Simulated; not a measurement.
# FeAs2 (Lollingite): optical response, part 3 of 3

This session takes FeAs2 (Lollingite) and sets out to relax the cell, tighten the relaxation for response calculations, derive Seebeck coefficients and conductivity over τ and get the dielectric function.

DFT PBE, scalar-relativistic, plane waves, PAW.

### Step 5. States by energy, for transport

File input.yaml:

```yaml
crystal:
  lattice:
    - [5.3035961109, 0.0, 0.0]
    - [0.0, 5.9886020142, 0.0]
    - [0.0, 0.0, 2.8865271325]
  atoms:
    - { symbol: Fe, position: [0.0, 0.0, 0.0] }
    - { symbol: Fe, position: [0.5, 0.5, 0.5] }
    - { symbol: As, position: [0.1790140509, 0.3610303797, 0.0] }
    - { symbol: As, position: [0.8209859491, 0.6389696203, 0.0] }
    - { symbol: As, position: [0.6790140509, 0.1389696203, 0.5] }
    - { symbol: As, position: [0.3209859491, 0.8610303797, 0.5] }
basis:
  ecutwfc: 420
kpoints:
  mp_grid: { grid: [8, 6, 12] }
hamiltonian:
  xc: pbe
scf:
  occupations: { method: gaussian, width: 0.02 }
output:
  eigenvalues: true
  states_by_energy: {}
checkpoint:
  read: start.run
  write: ck
  compress: false
  write_wavefunctions: false
  write_every: 100000
```

The run is started by

```console
$ dft run input.yaml --threads 4 --pin off --max-ram 10240MiB --backend cpu --events-out ev --progress --plain --runs-dir out
```

Log:

```text
Warning: checkpoint.read: basis.xc_grid differs: saved 2, current 1 (points along each axis for each point of the dense box; where the key is left out runs that use forces, runs that use the stress, dielectric runs by a finite field, finite-displacement phonons, runs of phonons.displacement_patterns under a GGA or a meta-GGA, phonons by method: dfpt, dielectric runs by the response, runs on support functions, runs on PAW files under a meta-GGA or a hybrid on one, runs at kind: all_electron or under a hybrid on a GGA, runs under a text's formulas of a gradient, and runs on PAW files that evaluate rPW86 or Becke's exchange or LYP's correlation can take a finer level, which can go by the root key accuracy; a number is taken as typed: the saved number, typed, holds this deck to the state's level, where the deck is accepted there); the SCF iterates at this deck's level from the saved density; a trajectory continued from that state goes on on another energy surface; basis.xc_grid: 2, typed and accepted, keeps it on the saved one
Warning: RAYON_NUM_THREADS=4 ignored (pool sized by the plan → 4); use --threads N
Engine: dft, x86_64-unknown-linux-gnu
Pseudopotentials: kind: paw
Pseudopotential: Fe, paw, valence charge 16, recommended cutoff 420 eV (normal), Fe.paw
Pseudopotential: As, paw, valence charge 15, recommended cutoff 420 eV (normal), As.paw
Functional definition: PBE
  parameter kappa = 0.804
  parameter beta = 0.06672455060314922
  exchange = pbe_x(kappa = kappa, mu = beta*pi^2/3)
  correlation = pbe_c(beta = beta)
Crystal: 6 atoms, lattice volume = 91.679 Å³
Basis set: ecut = 420 eV, 1781 PW (Γ)
Bands: 56, of which v1, the nominal top of the filled ones, is band 46 counted from 1 (45 counted from 0)
Symmetry: 8 space group operations
Space group: Pnnm (ITA 58), of the structure as read, at distance tolerance 4.5e-5 Å
k-points: 140 of 576
Non-local potential: Fe, projectors of the file, l = 0: 3, l = 1: 2, l = 2: 3, l = 3: 1
Non-local potential: As, projectors of the file, l = 0: 2, l = 1: 2, l = 2: 3, l = 3: 1
PAW form: soft (Blöchl's): semilocal exchange-correlation on the pseudo side does not see the compensation charge
PAW one-centre angular grid: Fe, 590 points (default); XC on 64 Gauss nodes
PAW one-centre angular grid: As, 590 points (default); XC on 64 Gauss nodes
Initial density: read from a saved state, or passed on in memory by an earlier SCF of this step, an earlier step, the calling program or the single point that the run made first
Initial wavefunctions: pseudopotential atomic-orbital guess
Functional: x = pbe(κ = 0.804, μ = 0.2195149727645171), c = pbe(β = 0.06672455060314922)
iter 1 solved again at ethr=7.09e-8 eV; its pass at ethr=3.10e-3 eV (dr2=6.52e-5 eV) is discarded
SCF iter   1: F=—  HF=-28387.099650 eV  |F-HF|=—  |Δ(HF+E_count)|=         —  Δρ=3.44e-7  dr2=8.99e-11  ethr=7.09e-8  ⟨swp⟩=3.0  Hψ=48930  notcnv=0
eigensolver tolerance schedule: the retry pair's looser diagonalisation over-reported the residual by 725235.24 of it (diagonalisation noise at an unbounded share of the residual, at the tolerance the schedule requests for it); recorded, not acted on — ethr = c·dr2/N_el stays at c = 1.0e-1
preconditioner: auto → Resta (q_TF=auto, 2.730 Å⁻¹)  ε∞=9.4  [insulator: Δε(μ)=0.291 eV  Ē_g=8.009 eV  σ=0.020 eV  W_gap=1.00  n_scr=38 (ndim 8)  ℏωp=23.3 eV  f_vac=0.000  D(μ)=0.00/eV (n_scr^D=0)  ε∞_Penn≈9.4]
iter 2 did not close the SCF: its close was put off for the readings that it lacked (scf_convergence_deferred on its scf_iter line)
SCF iter   2: F=-28387.099650 eV  HF=-28387.099650 eV  |F-HF|=0.00e0  |Δ(HF+E_count)|=  9.71e-10  Δρ=1.66e-7  dr2=1.69e-11  ethr=1.00e-12  ⟨swp⟩=3.3  Hψ=20768  notcnv=0
iter 3 did not close the SCF: its close was put off for the readings that it lacked (scf_convergence_deferred on its scf_iter line)
SCF iter   3: F=-28387.099650 eV  HF=-28387.099650 eV  |F-HF|=3.64e-12  |Δ(HF+E_count)|=  3.64e-12  Δρ=1.20e-7  dr2=1.05e-11  ethr=1.00e-12  ⟨swp⟩=1.0  Hψ=7840  notcnv=0
iter 4 did not close the SCF: its close was put off for the readings that it lacked (scf_convergence_deferred on its scf_iter line)
SCF iter   4: F=-28387.099650 eV  HF=-28387.099650 eV  |F-HF|=2.18e-11  |Δ(HF+E_count)|=  7.28e-12  Δρ=2.72e-8  dr2=6.13e-13  ethr=1.00e-12  ⟨swp⟩=1.0  Hψ=7840  notcnv=0
iter 5 did not close the SCF: its close was put off for the readings that it lacked (scf_convergence_deferred on its scf_iter line)
SCF iter   5: F=-28387.099650 eV  HF=-28387.099650 eV  |F-HF|=7.28e-12  |Δ(HF+E_count)|=  7.28e-12  Δρ=1.01e-8  dr2=1.07e-13  ethr=1.00e-12  ⟨swp⟩=1.0  Hψ=7840  notcnv=0
SCF iter   6: F=-28387.099650 eV  HF=-28387.099650 eV  |F-HF|=7.28e-12  |Δ(HF+E_count)|=  7.28e-12  Δρ=2.66e-9  dr2=7.03e-15  ethr=1.00e-12  ⟨swp⟩=1.0  Hψ=16304  notcnv=0
SCF 1 converged in 6 iterations: F = -28387.099650 eV  dr2 = 7.03e-15
NSCF: frozen V_eff on 8 k-points
SCF converged after 6 iterations
Free energy (F): -28387.099650 eV
Harris-Foulkes:  -28387.099650 eV  (|F-HF|=7.28e-12)
Internal energy: -28387.099650 eV  (E = F + TS)
E sigma→0 (E₀):  -28387.099650 eV
Fermi energy:    14.670312 eV
--- Per-component energies (eV) ---
  E_band       = -1206.034200
  E_kinetic    = 1127.085670
  E_local      = -10533.854979  (includes V_loc(G=0)·N_el)
  E_nonlocal   = -2250.682143
  E_hartree    = 5373.757448
  E_xc         = -557.657024
  E_vxc        = -627.778157  (∫ρ·V_xc dr)
  E_paw        = -10072.342681  (= ΣΔE_a)
  E_vpaw       = 331.678875  (= ΣTr[D̂ρ^β])
  E_aug_tail   = 0.001642  (compensation charges beyond the density's cutoff)
  E_ewald      = -11473.407584
  E_smearing   = -0.000000  (= −TS)
  E_closure    = 0.000000  (closes the sum)
  Σ components = -28387.099650   (vs F -28387.099650, Δ=0.00e0)
--- Band table (eV; the first three rows and the last of 140) ---
  k-point 0: bands = ["-71.8629", "-71.8628", "-38.1099", "-38.1098", "-38.0417", "-38.0414", "-37.6985", "-37.6981", "-20.9816", "-20.9786", "-20.9340", "-20.9304", "-20.9296", "-20.9277", "-20.9057", "-20.9023", "-20.8548", "-20.8520", "-20.8519", "-20.8473", "-20.8419", "-20.8390", "-20.8371", "-20.8344", "-20.8147", "-20.8079", "-20.7939", "-20.7878", "0.2244", "2.8256", "3.6668", "4.1485", "8.2935", "9.2363", "10.5308", "11.0767", "11.3633", "11.9089", "12.9341", "13.3302", "13.4189", "13.4318", "13.9627", "14.3196", "14.3594", "14.3998", "16.1561", "17.0293", "18.6725", "19.2183", "19.3508", "19.4814", "20.9370", "20.9396", "21.2510", "23.0421"]
  k-point 1: bands = ["-71.8626", "-71.8625", "-38.1137", "-38.1137", "-38.0413", "-38.0410", "-37.6981", "-37.6977", "-20.9789", "-20.9760", "-20.9350", "-20.9290", "-20.9270", "-20.9262", "-20.9064", "-20.9033", "-20.8557", "-20.8531", "-20.8529", "-20.8485", "-20.8417", "-20.8381", "-20.8371", "-20.8336", "-20.8144", "-20.8078", "-20.7936", "-20.7878", "0.3407", "2.9237", "3.7647", "4.2390", "8.4223", "9.3384", "10.5546", "11.1811", "11.3973", "11.9583", "12.8445", "13.3230", "13.4032", "13.4125", "13.9553", "14.2174", "14.3356", "14.3413", "15.9925", "16.4025", "18.3569", "18.6156", "19.3424", "19.6490", "20.0522", "20.2128", "21.1476", "23.4064"]
  k-point 2: bands = ["-71.8617", "-71.8617", "-38.1242", "-38.1241", "-38.0401", "-38.0399", "-37.6971", "-37.6968", "-20.9714", "-20.9689", "-20.9380", "-20.9326", "-20.9178", "-20.9170", "-20.9085", "-20.9058", "-20.8581", "-20.8560", "-20.8556", "-20.8520", "-20.8413", "-20.8371", "-20.8353", "-20.8313", "-20.8137", "-20.8077", "-20.7929", "-20.7877", "0.6864", "3.2073", "4.0535", "4.5040", "8.8012", "9.6363", "10.6020", "11.4649", "11.4814", "12.0987", "12.3058", "13.2162", "13.2979", "13.3712", "13.9264", "13.9600", "14.1751", "14.2313", "15.1051", "16.2291", "16.7913", "17.8991", "18.4564", "19.3339", "19.5712", "19.6470", "21.6128", "22.5469"]
  k-point 139: bands = ["-71.8584", "-71.8584", "-38.1669", "-38.1669", "-38.0353", "-38.0353", "-37.6931", "-37.6931", "-20.9488", "-20.9488", "-20.9416", "-20.9416", "-20.9181", "-20.9181", "-20.8813", "-20.8813", "-20.8686", "-20.8686", "-20.8644", "-20.8644", "-20.8383", "-20.8383", "-20.8189", "-20.8189", "-20.8084", "-20.8084", "-20.7899", "-20.7899", "4.0399", "4.0399", "5.8291", "5.8291", "8.6972", "8.6972", "9.1262", "9.1262", "11.8695", "11.8695", "12.1515", "12.1515", "13.3123", "13.3123", "13.6970", "13.6970", "14.5142", "14.5142", "15.1334", "15.1334", "17.0319", "17.0319", "17.8985", "17.8985", "18.4518", "18.4518", "20.9793", "20.9793"]
```

It took 27 min on 4 threads of Intel Xeon at 2.50GHz (Skylake/Cascade Lake), shared host; peak memory 2 GiB.

The run writes states_by_energy.tsv. A short post-processing fills those states by a Fermi function and sums the velocity products: constant relaxation time τ, rigid bands.

At 300 K, against doping (cm⁻³); masses are sorted principal values:

```
doping  S xx, yy, zz (μV/K)  conductivity masses (m0)
n 1e18       -238, 27, -323             both carriers
n 1e19     -414, -429, -437             both carriers
n 1e20     -237, -274, -256          1.15, 1.47, 3.61
n 1e21       -82, -117, -98          1.39, 1.45, 3.01
p 1e18         166, 427, 63             both carriers
p 1e19        503, 550, 503             both carriers
p 1e20        334, 365, 346          1.54, 2.00, 2.75
p 1e21        148, 177, 163          1.65, 1.90, 2.83
```

### Step 6. Optical spectrum

Edit input.yaml of step 5 so:

```diff
@@ -19,6 +19,7 @@
 scf:
-  occupations: { method: gaussian, width: 0.02 }
+  occupations: { method: gaussian, width: 0.01 }
+  n_extra_bands: 24
 output:
   eigenvalues: true
-  states_by_energy: {}
+  optics: { e_range: [0, 14], sigma: 0.1, nscf_kmesh: { grid: [12, 10, 20] } }
 checkpoint:
```

The run is started by

```console
$ dft run input.yaml --threads 4 --pin off --max-ram 10240MiB --backend cpu --events-out ev --progress --plain --runs-dir out
```

Log:

```text
Warning: checkpoint.read: basis.xc_grid differs: saved 2, current 1 (points along each axis for each point of the dense box; where the key is left out runs that use forces, runs that use the stress, dielectric runs by a finite field, finite-displacement phonons, runs of phonons.displacement_patterns under a GGA or a meta-GGA, phonons by method: dfpt, dielectric runs by the response, runs on support functions, runs on PAW files under a meta-GGA or a hybrid on one, runs at kind: all_electron or under a hybrid on a GGA, runs under a text's formulas of a gradient, and runs on PAW files that evaluate rPW86 or Becke's exchange or LYP's correlation can take a finer level, which can go by the root key accuracy; a number is taken as typed: the saved number, typed, holds this deck to the state's level, where the deck is accepted there); the SCF iterates at this deck's level from the saved density; a trajectory continued from that state goes on on another energy surface; basis.xc_grid: 2, typed and accepted, keeps it on the saved one
Warning: RAYON_NUM_THREADS=4 ignored (pool sized by the plan → 4); use --threads N
scf.n_extra_bands = 24 over 46 filled bands (N_el = 92.0): the run solves 70 bands
[... 9 set-up lines as earlier in the session ...]
Crystal: 6 atoms, lattice volume = 91.679 Å³
Basis set: ecut = 420 eV, 1781 PW (Γ)
Bands: 70, of which v1, the nominal top of the filled ones, is band 46 counted from 1 (45 counted from 0)
[... 2 set-up lines as earlier in the session ...]
k-points: 140 of 576
[... 8 set-up lines as earlier in the session ...]
iter 1 solved again at ethr=4.00e-8 eV; its pass at ethr=3.10e-3 eV (dr2=3.68e-5 eV) is discarded
SCF iter   1: F=—  HF=-28387.099651 eV  |F-HF|=—  |Δ(HF+E_count)|=         —  Δρ=2.90e-7  dr2=2.84e-11  ethr=4.00e-8  ⟨swp⟩=3.7  Hψ=68352  notcnv=0
eigensolver tolerance schedule: the retry pair's looser diagonalisation over-reported the residual by 1294660.51 of it (diagonalisation noise at an unbounded share of the residual, at the tolerance the schedule requests for it); recorded, not acted on — ethr = c·dr2/N_el stays at c = 1.0e-1
preconditioner: auto → Resta (q_TF=auto, 2.730 Å⁻¹)  ε∞=4.1  [insulator: Δε(μ)=0.291 eV  Ē_g=13.136 eV  σ=0.010 eV  W_gap=1.00  n_scr=38 (ndim 8)  ℏωp=23.3 eV  f_vac=0.000  D(μ)=0.00/eV (n_scr^D=0)  ε∞_Penn≈4.1]
SCF iter   2: F=—  HF=-28387.099650 eV  |F-HF|=—  |Δ(HF+E_count)|=   1.23e-6  Δρ=1.83e-7  dr2=1.58e-11  ethr=1.00e-12  ⟨swp⟩=3.1  Hψ=21664  notcnv=0
iter 3 did not close the SCF: its close was put off for the readings that it lacked (scf_convergence_deferred on its scf_iter line)
SCF iter   3: F=-28387.099650 eV  HF=-28387.099650 eV  |F-HF|=7.28e-12  |Δ(HF+E_count)|=  7.28e-12  Δρ=1.23e-7  dr2=7.46e-12  ethr=1.00e-12  ⟨swp⟩=1.0  Hψ=9800  notcnv=0
iter 4 did not close the SCF: its close was put off for the readings that it lacked (scf_convergence_deferred on its scf_iter line)
SCF iter   4: F=-28387.099650 eV  HF=-28387.099650 eV  |F-HF|=1.09e-11  |Δ(HF+E_count)|=  3.64e-12  Δρ=1.64e-8  dr2=2.86e-13  ethr=1.00e-12  ⟨swp⟩=1.0  Hψ=9800  notcnv=0
iter 5 did not close the SCF: its close was put off for the readings that it lacked (scf_convergence_deferred on its scf_iter line)
SCF iter   5: F=-28387.099650 eV  HF=-28387.099650 eV  |F-HF|=0.00e0  |Δ(HF+E_count)|=  3.64e-12  Δρ=8.40e-9  dr2=7.04e-14  ethr=1.00e-12  ⟨swp⟩=1.0  Hψ=9800  notcnv=0
iter 6 did not close the SCF: its close was put off for the readings that it lacked (scf_convergence_deferred on its scf_iter line)
SCF iter   6: F=-28387.099650 eV  HF=-28387.099650 eV  |F-HF|=3.64e-12  |Δ(HF+E_count)|=  7.28e-12  Δρ=2.60e-9  dr2=6.36e-15  ethr=1.00e-12  ⟨swp⟩=1.0  Hψ=9800  notcnv=0
SCF iter   7: F=-28387.099650 eV  HF=-28387.099650 eV  |F-HF|=7.28e-12  |Δ(HF+E_count)|=  7.28e-12  Δρ=1.44e-9  dr2=1.05e-15  ethr=1.00e-12  ⟨swp⟩=1.0  Hψ=20160  notcnv=0
SCF 1 converged in 7 iterations: F = -28387.099650 eV  dr2 = 1.05e-15
NSCF: frozen V_eff on 462 k-points
Optics k sum: 0 of 462 k-points
[...]
SCF converged after 7 iterations
Free energy (F): -28387.099650 eV
Harris-Foulkes:  -28387.099650 eV  (|F-HF|=7.28e-12)
Internal energy: -28387.099650 eV  (E = F + TS)
E sigma→0 (E₀):  -28387.099650 eV
Fermi energy:    14.669959 eV
--- Per-component energies (eV) ---
  E_band       = -1206.034200
  E_kinetic    = 1127.085669
  E_local      = -10533.854978  (includes V_loc(G=0)·N_el)
  E_nonlocal   = -2250.682143
  E_hartree    = 5373.757447
  E_xc         = -557.657024
  E_vxc        = -627.778157  (∫ρ·V_xc dr)
  E_paw        = -10072.342680  (= ΣΔE_a)
  E_vpaw       = 331.678874  (= ΣTr[D̂ρ^β])
  E_aug_tail   = 0.001642  (compensation charges beyond the density's cutoff)
  E_ewald      = -11473.407584
  E_smearing   = -0.000000  (= −TS)
  E_closure    = 0.000000  (closes the sum)
  Σ components = -28387.099650   (vs F -28387.099650, Δ=0.00e0)
--- Band table (eV; the first three rows and the last of 140) ---
  k-point 0: bands = ["-71.8629", "-71.8628", "-38.1099", "-38.1098", "-38.0417", "-38.0414", "-37.6985", "-37.6981", "-20.9816", "-20.9786", "-20.9340", "-20.9304", "-20.9296", "-20.9277", "-20.9057", "-20.9023", "-20.8548", "-20.8520", "-20.8519", "-20.8473", "-20.8419", "-20.8390", "-20.8371", "-20.8344", "-20.8147", "-20.8079", "-20.7939", "-20.7878", "0.2244", "2.8256", "3.6668", "4.1485", "8.2935", "9.2363", "10.5308", "11.0767", "11.3633", "11.9089", "12.9341", "13.3302", "13.4189", "13.4318", "13.9627", "14.3196", "14.3594", "14.3998", "16.1561", "17.0293", "18.6725", "19.2183", "19.3508", "19.4814", "20.9370", "20.9396", "21.2510", "23.0421", "23.5984", "25.5242", "25.6193", "26.2616", "26.4533", "26.6908", "27.2302", "27.3890", "27.9312", "28.3148", "28.6768", "28.9081", "29.3543", "30.6590"]
  k-point 1: bands = ["-71.8626", "-71.8625", "-38.1137", "-38.1137", "-38.0413", "-38.0410", "-37.6981", "-37.6977", "-20.9789", "-20.9760", "-20.9350", "-20.9290", "-20.9270", "-20.9262", "-20.9064", "-20.9033", "-20.8557", "-20.8531", "-20.8529", "-20.8485", "-20.8417", "-20.8381", "-20.8371", "-20.8336", "-20.8144", "-20.8078", "-20.7936", "-20.7878", "0.3407", "2.9237", "3.7647", "4.2390", "8.4223", "9.3384", "10.5546", "11.1811", "11.3973", "11.9583", "12.8445", "13.3230", "13.4032", "13.4125", "13.9553", "14.2174", "14.3356", "14.3413", "15.9925", "16.4025", "18.3569", "18.6156", "19.3424", "19.6490", "20.0522", "20.2128", "21.1476", "23.4064", "24.1899", "26.0488", "26.0723", "26.3458", "26.5770", "26.7580", "27.4844", "27.5045", "27.9497", "28.0165", "28.2065", "28.8843", "29.2571", "29.3957"]
  k-point 2: bands = ["-71.8617", "-71.8617", "-38.1242", "-38.1241", "-38.0401", "-38.0399", "-37.6971", "-37.6968", "-20.9714", "-20.9689", "-20.9380", "-20.9326", "-20.9178", "-20.9170", "-20.9085", "-20.9058", "-20.8581", "-20.8560", "-20.8556", "-20.8520", "-20.8413", "-20.8371", "-20.8353", "-20.8313", "-20.8137", "-20.8077", "-20.7929", "-20.7877", "0.6864", "3.2073", "4.0535", "4.5040", "8.8012", "9.6363", "10.6020", "11.4649", "11.4814", "12.0987", "12.3058", "13.2162", "13.2979", "13.3712", "13.9264", "13.9600", "14.1751", "14.2313", "15.1051", "16.2291", "16.7913", "17.8991", "18.4564", "19.3339", "19.5712", "19.6470", "21.6128", "22.5469", "24.7232", "25.3827", "25.6337", "25.8173", "26.2662", "26.7998", "27.3610", "27.8006", "28.0431", "28.4329", "28.9216", "29.0972", "29.4370", "30.0109"]
  k-point 139: bands = ["-71.8584", "-71.8584", "-38.1669", "-38.1669", "-38.0353", "-38.0353", "-37.6931", "-37.6931", "-20.9488", "-20.9488", "-20.9416", "-20.9416", "-20.9181", "-20.9181", "-20.8813", "-20.8813", "-20.8686", "-20.8686", "-20.8644", "-20.8644", "-20.8383", "-20.8383", "-20.8189", "-20.8189", "-20.8084", "-20.8084", "-20.7899", "-20.7899", "4.0399", "4.0399", "5.8291", "5.8291", "8.6972", "8.6972", "9.1262", "9.1262", "11.8695", "11.8695", "12.1515", "12.1515", "13.3123", "13.3123", "13.6970", "13.6970", "14.5142", "14.5142", "15.1334", "15.1334", "17.0319", "17.0319", "17.8985", "17.8985", "18.4518", "18.4518", "20.9793", "20.9793", "21.5729", "21.5729", "22.5636", "22.5636", "22.7564", "22.7564", "27.8533", "27.8533", "28.1015", "28.1015", "28.5298", "28.5298", "30.7978", "30.7978"]
```

Wall time 6 min (4 threads of Intel Xeon at 2.50GHz (Skylake/Cascade Lake), shared host); peak memory 6.2 GiB.

The spectrum is a sum over interband transitions of independent particles, without local fields or excitons. The solved bands cover transitions up to 12.0 eV in what follows. Bands above them add 0.17 to ε₁ at zero energy, put in as a constant. From optics.tsv, light polarised along z:

```
E (eV)     n     κ  reflectivity  α (10⁵ cm⁻¹)
   0.6  5.40  0.34          0.47          0.21
   1.2  4.78  0.58          0.43          0.71
   1.8  5.24  0.77          0.47          1.41
   2.4  5.99  1.07          0.52          2.61
   3.0  6.84  3.98          0.65         12.10
   3.6  4.05  4.50          0.65         16.41
   4.2  2.60  4.30          0.67         18.30
   4.8  1.90  3.85          0.67         18.71
   5.4  1.46  3.39          0.67         18.53
   6.0  0.96  2.94          0.69         17.87
   6.6  0.84  2.35          0.62         15.75
   7.2  1.05  1.99          0.49         14.52
   7.8  1.01  1.83          0.45         14.44
   8.4  1.00  1.76          0.44         14.96
   9.0  1.01  1.61          0.39         14.72
   9.6  0.98  1.78          0.45         17.28
  10.2  0.98  1.63          0.40         16.86
  10.8  0.83  1.55          0.42         16.98
  11.4  0.75  1.55          0.45         17.86
  12.0  0.74  1.42          0.42         17.30
```

### Step 7. Summary of results

This closing draws on all 3 parts.

```
                                                               quantity                                                                      value
                                                           relaxed cell  a = 5.304 Å, b = 5.989 Å, c = 2.887 Å, α = 90.00°, β = 90.00°, γ = 90.00°
                                                   space group (0.01 Å)                                                              Pnnm (No. 58)
                                                                 volume                                                              15.28 Å³/atom
formation energy (elements from runs with the same settings, not shown)                                                              -0.26 eV/atom
                                                 highest peak of ε₂ (z)                                                             54.4 at 3.0 eV
                                             reflectivity at 2.2 eV (z)                                                                       0.49
                                                  ε₁ at zero energy (z)                                                                      24.78
                                                  α passes 10⁴ cm⁻¹ (z)                                                                  at 0.6 eV
```

What this shows: Relaxation left the volume within 0.5 % of the start. Where both carriers are excited across the uncorrected gap of 0.29 eV the Seebeck coefficient drops; a wider true gap would delay that. The absorption edge (0.6 eV along z) is to be set beside the least direct gap on the SCF mesh, 0.50 eV; the indirect gap of 0.29 eV gives no absorption without phonons. The energies are Kohn-Sham differences, with no quasiparticle shift and no excitons. With a semilocal gap the spectrum usually lies too low in energy, while excitons would move weight downwards.
